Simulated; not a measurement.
# HO: harmonic frequencies at the relaxed geometry, by script

At which frequencies does HO vibrate? The task is harmonic frequencies at the relaxed geometry, for HO.

Computed with an electronic-structure code through its Python package. Level of theory: CAM-B3LYP/6-31G*.

**The experiment to reproduce.**

The best established values for the free radical concern the A ²Σ⁺–X ²Π transition. Comb-referenced laser-induced fluorescence on a cold molecular beam puts the v = 0 origin of A at 971954529.2 MHz for ¹⁶OH and at 973940524.8 MHz for ¹⁶OD, the latter with errors of 0.021 and 0.062 MHz [1]. These are origins of an effective Hamiltonian written in N². The stretch is softer in A than in X, so zero-point energy lowers the origin by roughly 280 cm⁻¹ in OH and 200 cm⁻¹ in OD relative to the difference between the potential minima.

For OD, a fit to earlier term values gives 32528.873 cm⁻¹, counted from the lowest X level [2]. This is about 42 cm⁻¹ above the beam value because the zero of energy differs.

The rotational constants of A (v = 0) are 508601.5809 ± 0.0053 MHz for OH and 271124.841 ± 0.013 MHz for OD [1]. For X (v = 0), a global fit from earlier work gives 555661.4693 and 296158.6891 MHz [1], while another set based on earlier data has 18.5504 and 9.8831 cm⁻¹ [2]. The two OH values differ by about 0.016 cm⁻¹, probably through the form of the Hamiltonian. The spin-orbit constant of X in OH, also from earlier data, is −139.0746 cm⁻¹ [2].

Hyperfine constants of A (v = 0) come from fits that join the beam lines to earlier splittings. For the proton, b_F is 772.077 ± 0.026 MHz and c is 161.732 ± 0.068 MHz; for the deuteron they are 118.468 ± 0.020 and 24.863 ± 0.056 MHz, with eQq₀ = 0.277 ± 0.026 MHz [1]. The ratios of H to D, near 6.5, are those expected from the nuclear moments.

The D ²Σ⁻ state was measured by vacuum-ultraviolet Fourier-transform absorption in discharges through water vapour and helium. Counted from the lowest X level, its v = 0 and v = 1 origins are 81798.3457 ± 0.0084 and 84361.745 ± 0.033 cm⁻¹ in OH, and 81904.8700 ± 0.0092 and 83813.5024 ± 0.0059 cm⁻¹ in OD [2]. The vibrational intervals are thus 2563.40 and 1908.63 cm⁻¹. In OD, B is 8.22893 ± 0.00045 cm⁻¹ for v = 0 and 8.0568 ± 0.0059 cm⁻¹ for v = 1 [2].

Matrix values are less direct. The OH stretch lies at 3548.5 cm⁻¹ in irradiated, carbon-doped solid argon at 10 K [4]. A harmonic frequency for the free radical should be roughly 190 cm⁻¹ higher, mostly through anharmonicity, with some 20 cm⁻¹ due to the matrix. In solid neon at 7 K, OH from photolysed trace water shows sharp lines at 308 and 283 nm [3], which match the 0–0 and 1–0 bands of A–X.

The most doubtful value for structural comparison is B = 15.201 ± 0.014 cm⁻¹ for D (v = 0) in OH, a locally perturbed level fitted with higher-order terms [2]. It is about two per cent below what mass scaling from OD gives.

Sources

[1] "Precision spectra of $A\, ^2\Sigma^+,v'=0 \leftarrow X\, ^2\Pi_{3/2},v''=0,J''=3/2$ transitions in $^{16}$OH and $^{16}$OD" (2018, arXiv:1805.10194)
[2] "High-resolution one-photon absorption spectroscopy of the $D\,{}^2\Sigma^- \leftarrow X\,{}^2\Pi$ system of radical OH and OD" (2017, arXiv:1709.02509)
[3] "Can neutral and ionized PAHs be carriers of the UV extinction bump and the diffuse interstellar bands?" (2011, arXiv:1108.2972)
[4] "Laboratory experiments on the low temperature formation of carbonaceous grains in the ISM" (2017, arXiv:1710.08445)

Compared below:

From a printed reference work, textbook, for the gas of HO: rotational constant 18.91 cm⁻¹.

“Low-temperature chemistry between water and hydroxyl radicals: H/D isotopic effects”, 2015, arxiv:1511.02010 quotes, for molecules in a matrix of HO: vibrational band 3547 cm⁻¹.

The results are compared with them further down.

## (1) The system

Bond lengths: O1–H2 0.990 Å.

No structure file is read: the coordinates are typed or built in the script.

## (2) Script

run_freq.py

```python
# -*- coding: utf-8 -*-
"""Harmonic frequencies of HO at its relaxed geometry."""

import argparse
import itertools
import warnings

import dft as az
from ase import Atoms
from ase.data import atomic_numbers, covalent_radii
import numpy as np

parser = argparse.ArgumentParser(description="Harmonic frequencies of HO at its relaxed geometry.")
parser.add_argument("--basis-set", default="6-31G*", help="basis")
parser.add_argument("--xc", required=True, help="exchange-correlation functional")
args = parser.parse_args()


def main():
    warnings.simplefilter("ignore", az.DeckWarning)

    atoms = Atoms(["O", "H"], positions=[
        (0.4951, 0.0, 0.0),
        (-0.4951, 0.0, 0.0),
    ])
    ho = az.Crystal.molecule_from_ase(atoms)

    model = ho.calculation().basis(gaussian=args.basis_set).functional(args.xc).spin("collinear", total=1)
    symbols = [site.symbol for site in ho.cartesian_sites]
    start = np.array([site.position_ang for site in ho.cartesian_sites], dtype=float)
    report = model.relax(force_tolerance=0.003).run(threads=1, pin="off").report
    end = np.array(report["positions_ang"])

    # pairs closer than 1.2 times the sum of covalent radii, before or after
    radius = [covalent_radii[atomic_numbers[s]] for s in symbols]
    span = lambda where, i, j: np.linalg.norm(where[i] - where[j])
    bonded = [(i, j) for i, j in itertools.combinations(range(len(symbols)), 2) if min(span(start, i, j), span(end, i, j)) < 1.2 * (radius[i] + radius[j])]
    print("pair        before    after (A)")
    for i, j in bonded:
        print(f"{symbols[i]}{i}-{symbols[j]}{j}".ljust(10), f"{span(start, i, j):8.4f} {span(end, i, j):8.4f}")

    # same settings at the minimum
    minimum = az.Crystal.molecule()
    for symbol, place in zip(symbols, end):
        minimum = minimum.atom(symbol, place.tolist())
    vibrating = (
        minimum.calculation()
        .basis(gaussian=args.basis_set)
        .functional(args.xc)
        .spin("collinear", total=1)
        .phonons(temperatures=(200, 600, 100))
    )
    vib = vibrating.run(threads=1, pin="off").report["vibrations"]
    sums = vib["harmonic_sums"]
    modes = [m["omega_inv_cm"] for m in sums["modes_at_gamma"] if m["rigid_motion"] == "no"]
    print("frequencies (1/cm):", " ".join(f"{w:.0f}" for w in modes))
    print("imaginary modes:", sum(w < 0 for w in modes), " zero-point energy:", round(sums["zero_point_energy_ev"], 4), "eV")
    print("T (K)   F_vib (eV)   S_vib (meV/K)   C_vib (meV/K)")
    for row in zip(sums["temperatures_k"], sums["vibrational_free_energy_ev"], vib["entropy_ev_per_k"], vib["heat_capacity_ev_per_k"]):
        print(f"{row[0]:6.1f} {row[1]:11.4f} {1000 * row[2]:13.4f} {1000 * row[3]:15.4f}")

    # all hydrogen replaced by deuterium
    heavier = vibrating.phonons(masses={"H": 2.014102}).run(threads=1, pin="off").report["vibrations"]["harmonic_sums"]
    print("deuterated (1/cm):", " ".join(f"{m['omega_inv_cm']:.0f}" for m in heavier["modes_at_gamma"] if m["rigid_motion"] == "no"))
    print("zero-point energy falls by", round(sums["zero_point_energy_ev"] - heavier["zero_point_energy_ev"], 4), "eV")


if __name__ == "__main__":
    main()
```

## (3) Running it

Command:

```sh
python run_freq.py --xc cam_b3lyp
```

What it wrote:

```text
pair        before    after (A)
O0-H1        0.9902   0.9808
frequencies (1/cm): 3691
imaginary modes: 0  zero-point energy: 0.2288 eV
T (K)   F_vib (eV)   S_vib (meV/K)   C_vib (meV/K)
 200.0      0.2288        0.0000          0.0000
 300.0      0.2288        0.0000          0.0000
 400.0      0.2288        0.0000          0.0000
 500.0      0.2288        0.0000          0.0002
 600.0      0.2288        0.0001          0.0010
deuterated (1/cm): 2687
zero-point energy falls by 0.0622 eV
```

It took 5.9 s on 1 thread of Arm Neoverse V2, shared host; peak memory 0.16 GiB.

Lines on the test bed's own set-up are left out of the output.

A comment line of the script is reworded here; the code is as run.

## (4) The runs side by side

The 3 runs, in the order started:

```tsv
run	kind of run	energy from run 2 (eV)	<S²>	SCF cycles in all	CPU time (s)
1	relaxation	0.0000	0.75	37	1
2	phonons	0.0000	0.75	96	2.2
3	phonons	0.0000	0.75	96	2.2
```

## (5) Path of the relaxation of run 1

The steps of the relaxation:

| step | energy from step 1 (eV) | largest force component (eV/Å) |
| --- | --- | --- |
| 1 | 0.0000 | 0.4311 |
| 2 | -0.0019 | 0.1174 |
| 3 | -0.0020 | 0.0027 |

Step 1 is the start.

Before: Bond lengths: O1–H2 0.990 Å.

After: Bond lengths: O1–H2 0.981 Å.

## (6) Harmonic frequencies

Frequencies (cm⁻¹; negative: imaginary): 3691.

## (7) What came out

| quantity | value |
| --- | --- |
| runs compared | 3 |
| highest frequency | 3691 cm⁻¹ |
| imaginary modes | 0 |
| zero-point energy | 0.229 eV |

The relaxed geometry gives a rotational constant B of 18.485 cm⁻¹ for the commonest isotopes; measured is 18.91 cm⁻¹ (a printed reference work, textbook), a miss of -2.2 %. Run 1: The relaxation took 2 moves; the largest shift is 0.005 Å. The start was already close to the minimum. The one frequency is real, so the geometry is a minimum. Against the measured frequency of HO, 3547 cm⁻¹ (molecule matrix; quoted in “Low-temperature chemistry between water and hydroxyl radicals: H/D isotopic effects”, 2015, arxiv:1511.02010), the calculated 3691 cm⁻¹ is off by +4.1 %. The calculated value is harmonic. The frequencies are harmonic and unscaled, in a modest basis. The species is open-shell (spin multiplicity 2).
